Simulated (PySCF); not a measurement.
# TiBr₄: electronic structure in real space

For TiBr₄, the scripts below measure its response to a uniform field, compute its lowest excited states, localise its valence orbitals, analyse its density (charges, bond critical points, surface potential) and see where an electron leaves and enters.

The runs use PySCF 2.14.0; levels as typed in each script, gas phase, geometry from GFN2-xTB.

**What is known from experiment.**

Gaseous $\mathrm{TiBr_4}$ is a tetrahedral molecule in which a formally $d^0$ titanium atom is bound to four equivalent bromine atoms by polar covalent bonds. All values here are compiled ones from reference works, better suited to a general check of a calculation than to a fine test.

Electron diffraction gives a Ti–Br distance of $2.339$ Å [1]. Vibrational averaging makes such a distance slightly longer than the one at the minimum of the potential energy.

The stretching fundamentals of the gas lie at $231.5\ \mathrm{cm^{-1}}$ ($\nu_1$, $A_1$) and $393\ \mathrm{cm^{-1}}$ ($\nu_3$, $F_2$), and the bends at $68.5\ \mathrm{cm^{-1}}$ ($\nu_2$, $E$) and $88\ \mathrm{cm^{-1}}$ ($\nu_4$, $F_2$) [2].

With the titanium $d$ shell formally empty, the near-ultraviolet absorption is due to charge transfer from bromine to titanium, with maxima at $340$ and $278$ nm [3], or about $3.6$ and $4.5$ eV. They are better compared with vertical excitation energies than with adiabatic ones.

The enthalpy of formation of the gas from the elements at $298.15$ K is $-131.1$ kcal/mol, an old compiled value [4]. A static calculation of this quantity needs zero-point and thermal terms for the molecule and the elements alike; the fundamentals above, counted with their degeneracies, put the molecule's own zero-point energy at about $2.6$ kcal/mol.

Sources

[1] a printed reference work, on gas-phase molecular structures of inorganic molecules
[2] a printed reference work, on vibrational frequencies of tetrahedral halogeno compounds
[3] a printed reference work, on UV-visible absorption of metal halide vapours
[4] a printed reference work, on thermodynamic tables of gaseous halides and elements

This is context; the session makes no direct comparison.

**1. The system as given**

SMILES `Br[Ti](Br)(Br)Br`, 5 atoms, charge 0, spin multiplicity 1.

Bond lengths: Br1–Ti2 2.343 Å, Ti2–Br3 2.343 Å, Ti2–Br4 2.343 Å, Ti2–Br5 2.343 Å. Angles: Br1–Ti2–Br3 109.5°, Br1–Ti2–Br4 109.5°, Br1–Ti2–Br5 109.5°, Br3–Ti2–Br4 109.5°, Br3–Ti2–Br5 109.5°, Br4–Ti2–Br5 109.5°.

As a file:

```mol
Br4Ti
  3D, bonds by distance, orders not assigned

  5  4  0  0  0  0  0  0  0  0999 V2000
   -1.3526    1.8713   -0.3958 Br  0  0
   -0.0002    0.0000   -0.0000 Ti  0  0
   -1.3526   -1.8714    0.3958 Br  0  0
    1.3527    0.3958    1.8713 Br  0  0
    1.3526   -0.3959   -1.8713 Br  0  0
  1  2  8  0
  2  3  8  0
  2  4  8  0
  2  5  8  0
M  END
```

**2. Response to an electric field (wB97X/def2-svpd)**

Contents of input.py:

```python
import numpy as np
from pyscf import gto, scf, dft
from pyscf.scf import atom_ks, atom_hf
from scipy.linalg import block_diag

def solve(mol, dm0=None, hcore=None):
    mf = (dft.UKS if mol.spin else dft.RKS)(mol, xc='wb97x')
    mf.grids.level = 3
    mf = mf.density_fit(auxbasis='def2-universal-jkfit')
    mf.conv_tol, mf.max_cycle = 1e-8, 80
    if hcore is not None:
        mf.get_hcore = lambda *args: hcore
    mf.kernel(dm0)
    if not mf.converged:
        mf = mf.newton().run(mf.mo_coeff, mf.mo_occ, max_cycle=30)
    assert mf.converged, 'SCF not converged'
    return mf

mol = gto.M(atom='''
Br    -1.35261     1.87133    -0.39583
Ti    -0.00017     0.00004    -0.00004
Br    -1.35259    -1.87135     0.39585
Br     1.35266     0.39585     1.87128
Br     1.35265    -0.39586    -1.87128
''', basis='def2-svpd', charge=0, spin=0, verbose=4)
field = np.array([-0.0, -0.005, -0.0])  # atomic units
mol.set_common_orig(mol.atom_charges() @ mol.atom_coords() / mol.atom_charges().sum())
mf = solve(mol)
out = dict(dm0=mf.make_rdm1(), d0=mf.dip_moment(unit='AU'), e0=mf.e_tot)
for name, sign in (('p', 1), ('m', -1)):
    h = mf.get_hcore() + sign * np.einsum('x,xij->ij', field, mol.intor('int1e_r'))
    mi = solve(mol, mf.make_rdm1(), h)
    out.update({'dm' + name: mi.make_rdm1(), 'd' + name: mi.dip_moment(unit='AU'), 'e' + name: mi.e_tot})
# spherically averaged free atoms, for the promolecule
atm = atom_ks.get_atm_nrks(mol, xc='wb97x')
pro = block_diag(*[(atm[a[0]][2] * atm[a[0]][3]) @ atm[a[0]][2].T for a in mol._atom])
np.savez('result.npz', pro=pro, **out)
```

Started as:

```console
$ OMP_NUM_THREADS=1 python input.py
```

Output:

```text
[ENV] PYSCF_TMPDIR <dir>
[ENV] PYSCF_MAX_MEMORY 1650
[INPUT] verbose = 4
[INPUT] num. atoms = 5
[INPUT] num. electrons = 162
[INPUT] charge = 0
[INPUT] spin (= nelec alpha-beta = 2S) = 0
[INPUT] symmetry False subgroup None
[INPUT] Mole.unit = angstrom
[INPUT] Symbol           X                Y                Z      unit          X                Y                Z       unit  Magmom
[INPUT]  1 Br    -1.352610000000   1.871330000000  -0.395830000000 AA   -2.556062453348   3.536301188682  -0.748010291887 Bohr   0.0
[INPUT]  2 Ti    -0.000170000000   0.000040000000  -0.000040000000 AA   -0.000321253441   0.000075589045  -0.000075589045 Bohr   0.0
[INPUT]  3 Br    -1.352590000000  -1.871350000000   0.395850000000 AA   -2.556024658825  -3.536338983205   0.748048086409 Bohr   0.0
[INPUT]  4 Br     1.352660000000   0.395850000000   1.871280000000 AA    2.556156939654   0.748048086409   3.536206702376 Bohr   0.0
[INPUT]  5 Br     1.352650000000  -0.395860000000  -1.871280000000 AA    2.556138042393  -0.748066983670  -3.536206702376 Bohr   0.0

nuclear repulsion = 1712.43120740483
number of shells = 72
number of NR pGTOs = 408
number of NR cGTOs = 198
basis = def2-svpd
ecp = {}

******** <class 'pyscf.df.df_jk.DFRKS'> ********
method = DFRKS
initial guess = minao
damping factor = 0
level_shift factor = 0
DIIS = <class 'pyscf.scf.diis.CDIIS'>
diis_start_cycle = 1
diis_space = 8
diis_damp = 0
SCF conv_tol = 1e-08
SCF conv_tol_grad = None
SCF max_cycles = 80
direct_scf = False
XC library pyscf.dft.libxc version 7.0.0
    S. Lehtola, C. Steigemann, M. J.T. Oliveira, and M. A.L. Marques.,  SoftwareX 7, 1–5 (2018)
XC functionals = wb97x
    J.-D. Chai and M. Head-Gordon.,  J. Chem. Phys. 128, 084106 (2008)
radial grids:
    Treutler-Ahlrichs [JCP 102, 346 (1995); DOI:10.1063/1.469408] (M4) radial grids

becke partition: Becke, JCP 88, 2547 (1988); DOI:10.1063/1.454033
pruning grids: <function nwchem_prune at 0x77fbb7c5f600>
grids dens level: 3
symmetrized grids: False
atomic radii adjust function: <function treutler_atomic_radii_adjust at 0x77fbb7c5fba0>
small_rho_cutoff = 0
Set gradient conv threshold to 0.0001
Initial guess from minao.
tot grids = 102600
******** <class 'pyscf.df.df.DF'> ********
auxbasis = def2-universal-jkfit
******** <class 'pyscf.df.df.DF'> ********
auxbasis = auxmol.basis = def2-universal-jkfit
init E= -11141.0302967987
  HOMO = -0.397961873341153  LUMO = -0.0963400080561138  gap/eV = 8.20755
cycle= 1 E= -11144.7572459814  delta_E= -3.73  |g|= 0.894  |ddm|= 3.02
  HOMO = -0.428209480724009  LUMO = -0.406914324839911  gap/eV = 0.57947
cycle= 2 E= -11135.1869370378  delta_E= 9.57  |g|= 7.31  |ddm|= 4.78
  HOMO = -0.416530631796667  LUMO = -0.244386272533065  gap/eV = 4.68429
cycle= 3 E= -11144.6891717317  delta_E= -9.5  |g|= 1.38  |ddm|= 3.06
  HOMO = -0.408102887896212  LUMO = -0.139685876113158  gap/eV = 7.30400
cycle= 4 E= -11145.0479442691  delta_E= -0.359  |g|= 0.445  |ddm|= 0.652
  HOMO = -0.407142565791557  LUMO = -0.0871008811292567  gap/eV = 8.70878
cycle= 5 E= -11145.0963788487  delta_E= -0.0484  |g|= 0.0391  |ddm|= 0.411
  HOMO = -0.405645697954818  LUMO = -0.0808990032941223  gap/eV = 8.83681
cycle= 6 E= -11145.0968308729  delta_E= -0.000452  |g|= 0.0113  |ddm|= 0.058
  HOMO = -0.406154913992462  LUMO = -0.0822355082745111  gap/eV = 8.81430
cycle= 7 E= -11145.0968818299  delta_E= -5.1e-05  |g|= 0.00164  |ddm|= 0.014
  HOMO = -0.406094446372251  LUMO = -0.0818038333002895  gap/eV = 8.82440
cycle= 8 E= -11145.0968873401  delta_E= -5.51e-06  |g|= 0.00106  |ddm|= 0.00717
  HOMO = -0.40617709624087  LUMO = -0.081847228377639  gap/eV = 8.82547
cycle= 9 E= -11145.096888494  delta_E= -1.15e-06  |g|= 0.000373  |ddm|= 0.00317
  HOMO = -0.406181509073797  LUMO = -0.0818180779078796  gap/eV = 8.82638
cycle= 10 E= -11145.0968886008  delta_E= -1.07e-07  |g|= 0.000258  |ddm|= 0.00107
  HOMO = -0.406183718240025  LUMO = -0.0818288416544059  gap/eV = 8.82615
cycle= 11 E= -11145.0968886245  delta_E= -2.36e-08  |g|= 2.59e-05  |ddm|= 0.000456
  HOMO = -0.406183206385308  LUMO = -0.0818293801639893  gap/eV = 8.82612
cycle= 12 E= -11145.096888625  delta_E= -5.68e-10  |g|= 6.5e-06  |ddm|= 7.38e-05
  HOMO = -0.406183706805429  LUMO = -0.0818310982137399  gap/eV = 8.82608
Extra cycle  E= -11145.096888625  delta_E= -3.64e-12  |g|= 7.16e-06  |ddm|= 1.66e-05
converged SCF energy = -11145.096888625
Dipole moment(X, Y, Z, A.U.): -0.00062,  0.00017, -0.00017

******** <class 'pyscf.df.df_jk.DFRKS'> ********
method = DFRKS
initial guess = minao
damping factor = 0
level_shift factor = 0
DIIS = <class 'pyscf.scf.diis.CDIIS'>
diis_start_cycle = 1
diis_space = 8
diis_damp = 0
SCF conv_tol = 1e-08
SCF conv_tol_grad = None
SCF max_cycles = 80
direct_scf = False
XC library pyscf.dft.libxc version 7.0.0
    S. Lehtola, C. Steigemann, M. J.T. Oliveira, and M. A.L. Marques.,  SoftwareX 7, 1–5 (2018)
XC functionals = wb97x
    J.-D. Chai and M. Head-Gordon.,  J. Chem. Phys. 128, 084106 (2008)
radial grids:
    Treutler-Ahlrichs [JCP 102, 346 (1995); DOI:10.1063/1.469408] (M4) radial grids

becke partition: Becke, JCP 88, 2547 (1988); DOI:10.1063/1.454033
pruning grids: <function nwchem_prune at 0x77fbb7c5f600>
grids dens level: 3
symmetrized grids: False
atomic radii adjust function: <function treutler_atomic_radii_adjust at 0x77fbb7c5fba0>
small_rho_cutoff = 0
Overwritten attributes  get_hcore  of <class 'pyscf.df.df_jk.DFRKS'>
Set gradient conv threshold to 0.0001
tot grids = 102600
******** <class 'pyscf.df.df.DF'> ********
auxbasis = def2-universal-jkfit
******** <class 'pyscf.df.df.DF'> ********
auxbasis = auxmol.basis = def2-universal-jkfit
init E= -11145.0968877735
  HOMO = -0.398416604294156  LUMO = -0.0822410680950477  gap/eV = 8.60357
cycle= 1 E= -11145.0981783697  delta_E= -0.00129  |g|= 0.0327  |ddm|= 0.113
  HOMO = -0.405120790634421  LUMO = -0.0809450654850731  gap/eV = 8.82127
cycle= 2 E= -11145.0983470238  delta_E= -0.000169  |g|= 0.0261  |ddm|= 0.0793
  HOMO = -0.403353175091372  LUMO = -0.0830310965378745  gap/eV = 8.71641
cycle= 3 E= -11145.0984907788  delta_E= -0.000144  |g|= 0.00854  |ddm|= 0.0336
  HOMO = -0.403255352966418  LUMO = -0.0812226181063654  gap/eV = 8.76296
cycle= 4 E= -11145.0985030764  delta_E= -1.23e-05  |g|= 0.00522  |ddm|= 0.013
  HOMO = -0.403377153209727  LUMO = -0.0819910558527563  gap/eV = 8.74536
cycle= 5 E= -11145.0985107401  delta_E= -7.66e-06  |g|= 0.000897  |ddm|= 0.00655
  HOMO = -0.403481705653311  LUMO = -0.0819314324687183  gap/eV = 8.74983
cycle= 6 E= -11145.0985113432  delta_E= -6.03e-07  |g|= 0.000171  |ddm|= 0.00474
  HOMO = -0.403486585604828  LUMO = -0.0819322482768525  gap/eV = 8.74994
cycle= 7 E= -11145.0985113808  delta_E= -3.76e-08  |g|= 8.2e-05  |ddm|= 0.000542
  HOMO = -0.403488068020002  LUMO = -0.0819328786234316  gap/eV = 8.74996
cycle= 8 E= -11145.0985113961  delta_E= -1.53e-08  |g|= 3.22e-05  |ddm|= 0.000409
  HOMO = -0.403491633126286  LUMO = -0.0819325246878268  gap/eV = 8.75007
cycle= 9 E= -11145.0985113983  delta_E= -2.19e-09  |g|= 1.28e-05  |ddm|= 0.000174
  HOMO = -0.403491308545508  LUMO = -0.0819326155074531  gap/eV = 8.75006
Extra cycle  E= -11145.0985113984  delta_E= -1.02e-10  |g|= 9.52e-06  |ddm|= 3.15e-05
converged SCF energy = -11145.0985113984
Dipole moment(X, Y, Z, A.U.): -0.00396, -0.64937, -0.00017

******** <class 'pyscf.df.df_jk.DFRKS'> ********
method = DFRKS
initial guess = minao
damping factor = 0
level_shift factor = 0
DIIS = <class 'pyscf.scf.diis.CDIIS'>
diis_start_cycle = 1
diis_space = 8
diis_damp = 0
SCF conv_tol = 1e-08
SCF conv_tol_grad = None
SCF max_cycles = 80
direct_scf = False
XC library pyscf.dft.libxc version 7.0.0
    S. Lehtola, C. Steigemann, M. J.T. Oliveira, and M. A.L. Marques.,  SoftwareX 7, 1–5 (2018)
XC functionals = wb97x
    J.-D. Chai and M. Head-Gordon.,  J. Chem. Phys. 128, 084106 (2008)
radial grids:
    Treutler-Ahlrichs [JCP 102, 346 (1995); DOI:10.1063/1.469408] (M4) radial grids

becke partition: Becke, JCP 88, 2547 (1988); DOI:10.1063/1.454033
pruning grids: <function nwchem_prune at 0x77fbb7c5f600>
grids dens level: 3
symmetrized grids: False
atomic radii adjust function: <function treutler_atomic_radii_adjust at 0x77fbb7c5fba0>
small_rho_cutoff = 0
Set gradient conv threshold to 0.0001
tot grids = 102600
******** <class 'pyscf.df.df.DF'> ********
auxbasis = def2-universal-jkfit
******** <class 'pyscf.df.df.DF'> ********
auxbasis = auxmol.basis = def2-universal-jkfit
init E= -11145.0968894765
  HOMO = -0.398423223811921  LUMO = -0.0822405002065968  gap/eV = 8.60377
cycle= 1 E= -11145.0981800796  delta_E= -0.00129  |g|= 0.0327  |ddm|= 0.113
  HOMO = -0.405125265791708  LUMO = -0.0809465737987341  gap/eV = 8.82135
cycle= 2 E= -11145.0983487694  delta_E= -0.000169  |g|= 0.0261  |ddm|= 0.0793
  HOMO = -0.403358127527153  LUMO = -0.0830300502952575  gap/eV = 8.71657
cycle= 3 E= -11145.0984925162  delta_E= -0.000144  |g|= 0.00853  |ddm|= 0.0336
  HOMO = -0.403260484785126  LUMO = -0.0812225968987564  gap/eV = 8.76310
cycle= 4 E= -11145.098504775  delta_E= -1.23e-05  |g|= 0.00522  |ddm|= 0.013
  HOMO = -0.403382231396834  LUMO = -0.0819912906541918  gap/eV = 8.74549
cycle= 5 E= -11145.0985124412  delta_E= -7.67e-06  |g|= 0.000898  |ddm|= 0.00655
  HOMO = -0.403486753568017  LUMO = -0.0819316128113722  gap/eV = 8.74996
cycle= 6 E= -11145.0985130444  delta_E= -6.03e-07  |g|= 0.000171  |ddm|= 0.00474
  HOMO = -0.40349163301735  LUMO = -0.081932431446122  gap/eV = 8.75007
cycle= 7 E= -11145.098513082  delta_E= -3.76e-08  |g|= 8.2e-05  |ddm|= 0.000542
  HOMO = -0.403493116926809  LUMO = -0.0819330623134313  gap/eV = 8.75009
cycle= 8 E= -11145.0985130972  delta_E= -1.52e-08  |g|= 3.22e-05  |ddm|= 0.000409
  HOMO = -0.403496680099164  LUMO = -0.0819327088192401  gap/eV = 8.75020
cycle= 9 E= -11145.0985130994  delta_E= -2.2e-09  |g|= 1.28e-05  |ddm|= 0.000174
  HOMO = -0.403496356817619  LUMO = -0.0819327989960094  gap/eV = 8.75019
Extra cycle  E= -11145.0985130996  delta_E= -1.07e-10  |g|= 9.52e-06  |ddm|= 3.15e-05
converged SCF energy = -11145.0985130996
Dipole moment(X, Y, Z, A.U.): -0.00396,  0.64971, -0.00016
Spherically averaged atomic KS for {'Ti', 'Br'}

******** <class 'pyscf.scf.atom_ks.AtomSphAverageRKS'> ********
method = AtomSphAverageRKS
initial guess = vsap
damping factor = 0
level_shift factor = 0
diis_start_cycle = 1
diis_space = 12
SCF conv_tol = 1e-09
SCF conv_tol_grad = None
SCF max_cycles = 50
direct_scf = True
direct_scf_tol = 1e-13
XC library pyscf.dft.libxc version 7.0.0
    S. Lehtola, C. Steigemann, M. J.T. Oliveira, and M. A.L. Marques.,  SoftwareX 7, 1–5 (2018)
XC functionals = wb97x
    J.-D. Chai and M. Head-Gordon.,  J. Chem. Phys. 128, 084106 (2008)
radial grids:
    Treutler-Ahlrichs [JCP 102, 346 (1995); DOI:10.1063/1.469408] (M4) radial grids

becke partition: Becke, JCP 88, 2547 (1988); DOI:10.1063/1.454033
pruning grids: <function nwchem_prune at 0x77fbb7c5f600>
grids dens level: 3
symmetrized grids: False
atomic radii adjust function: <function treutler_atomic_radii_adjust at 0x77fbb7c5fba0>
User specified grid scheme (100, 434)
small_rho_cutoff = 0
Set gradient conv threshold to 3.16228e-05
tot grids = 22928
init E= -861.26633211397
cycle= 1 E= -861.273214199021  delta_E= -0.00688  |g|=    0  |ddm|= 0.214
cycle= 2 E= -861.275616421637  delta_E= -0.0024  |g|=    0  |ddm|= 0.232
cycle= 3 E= -861.277599330932  delta_E= -0.00198  |g|=    0  |ddm|= 0.109
cycle= 4 E= -861.277664185753  delta_E= -6.49e-05  |g|=    0  |ddm|= 0.041
cycle= 5 E= -861.277718441418  delta_E= -5.43e-05  |g|=    0  |ddm|= 0.0188
cycle= 6 E= -861.277720085398  delta_E= -1.64e-06  |g|=    0  |ddm|= 0.00633
cycle= 7 E= -861.277721463887  delta_E= -1.38e-06  |g|=    0  |ddm|= 0.003
cycle= 8 E= -861.277721504981  delta_E= -4.11e-08  |g|=    0  |ddm|= 0.000993
cycle= 9 E= -861.277721539519  delta_E= -3.45e-08  |g|=    0  |ddm|= 0.000477
cycle= 10 E= -861.277721540529  delta_E= -1.01e-09  |g|=    0  |ddm|= 0.000155
cycle= 11 E= -861.277721541415  delta_E= -8.86e-10  |g|=    0  |ddm|= 5.26e-05
Extra cycle  E= -861.27772154143  delta_E= -1.5e-11  |g|=    0  |ddm|= 1.42e-05
Atomic HF for atom  Br  converged. SCF energy = -861.27772154143

******** <class 'pyscf.scf.atom_ks.AtomSphAverageRKS'> ********
method = AtomSphAverageRKS
initial guess = vsap
damping factor = 0
level_shift factor = 0
diis_start_cycle = 1
diis_space = 12
SCF conv_tol = 1e-09
SCF conv_tol_grad = None
SCF max_cycles = 50
direct_scf = True
direct_scf_tol = 1e-13
XC library pyscf.dft.libxc version 7.0.0
    S. Lehtola, C. Steigemann, M. J.T. Oliveira, and M. A.L. Marques.,  SoftwareX 7, 1–5 (2018)
XC functionals = wb97x
    J.-D. Chai and M. Head-Gordon.,  J. Chem. Phys. 128, 084106 (2008)
radial grids:
    Treutler-Ahlrichs [JCP 102, 346 (1995); DOI:10.1063/1.469408] (M4) radial grids

becke partition: Becke, JCP 88, 2547 (1988); DOI:10.1063/1.454033
pruning grids: <function nwchem_prune at 0x77fbb7c5f600>
grids dens level: 3
symmetrized grids: False
atomic radii adjust function: <function treutler_atomic_radii_adjust at 0x77fbb7c5fba0>
User specified grid scheme (100, 434)
small_rho_cutoff = 0
Set gradient conv threshold to 3.16228e-05
tot grids = 23144
init E= 863.518592316019
cycle= 1 E= 863.512386044034  delta_E= -0.00621  |g|=    0  |ddm|= 0.688
cycle= 2 E= 863.511434450753  delta_E= -0.000952  |g|=    0  |ddm|= 0.157
cycle= 3 E= 863.511243942191  delta_E= -0.000191  |g|=    0  |ddm|= 0.116
cycle= 4 E= 863.511201850223  delta_E= -4.21e-05  |g|=    0  |ddm|= 0.0198
cycle= 5 E= 863.511191826876  delta_E= -1e-05  |g|=    0  |ddm|= 0.0215
cycle= 6 E= 863.51118933634  delta_E= -2.49e-06  |g|=    0  |ddm|= 0.00356
cycle= 7 E= 863.511188698497  delta_E= -6.38e-07  |g|=    0  |ddm|= 0.0044
cycle= 8 E= 863.511188532326  delta_E= -1.66e-07  |g|=    0  |ddm|= 0.00107
cycle= 9 E= 863.511188487734  delta_E= -4.46e-08  |g|=    0  |ddm|= 0.000971
cycle= 10 E= 863.511188477102  delta_E= -1.06e-08  |g|=    0  |ddm|= 0.000313
cycle= 11 E= 863.511188474142  delta_E= -2.96e-09  |g|=    0  |ddm|= 0.000223
cycle= 12 E= 863.511188473284  delta_E= -8.57e-10  |g|=    0  |ddm|= 4.71e-05
Extra cycle  E= 863.511188473273  delta_E= -1.14e-11  |g|=    0  |ddm|= 8.02e-06
Atomic HF for atom  Ti  converged. SCF energy = 863.511188473273
```

It took 99 s on 1 thread of AMD EPYC 7R43 (Zen 3), shared host; peak memory 1.4 GiB.

The free atoms at the end serve only for the promolecule density; their printed energies are not used.

**3. What the saved matrices give**

Change of the density in a field of 0.26 V/Å.

The induced dipole is 1.65 D (along the field); α along this axis, from the fields in both directions, is 130 bohr³ (19.3 Å³).

[end of part 1 of 4]
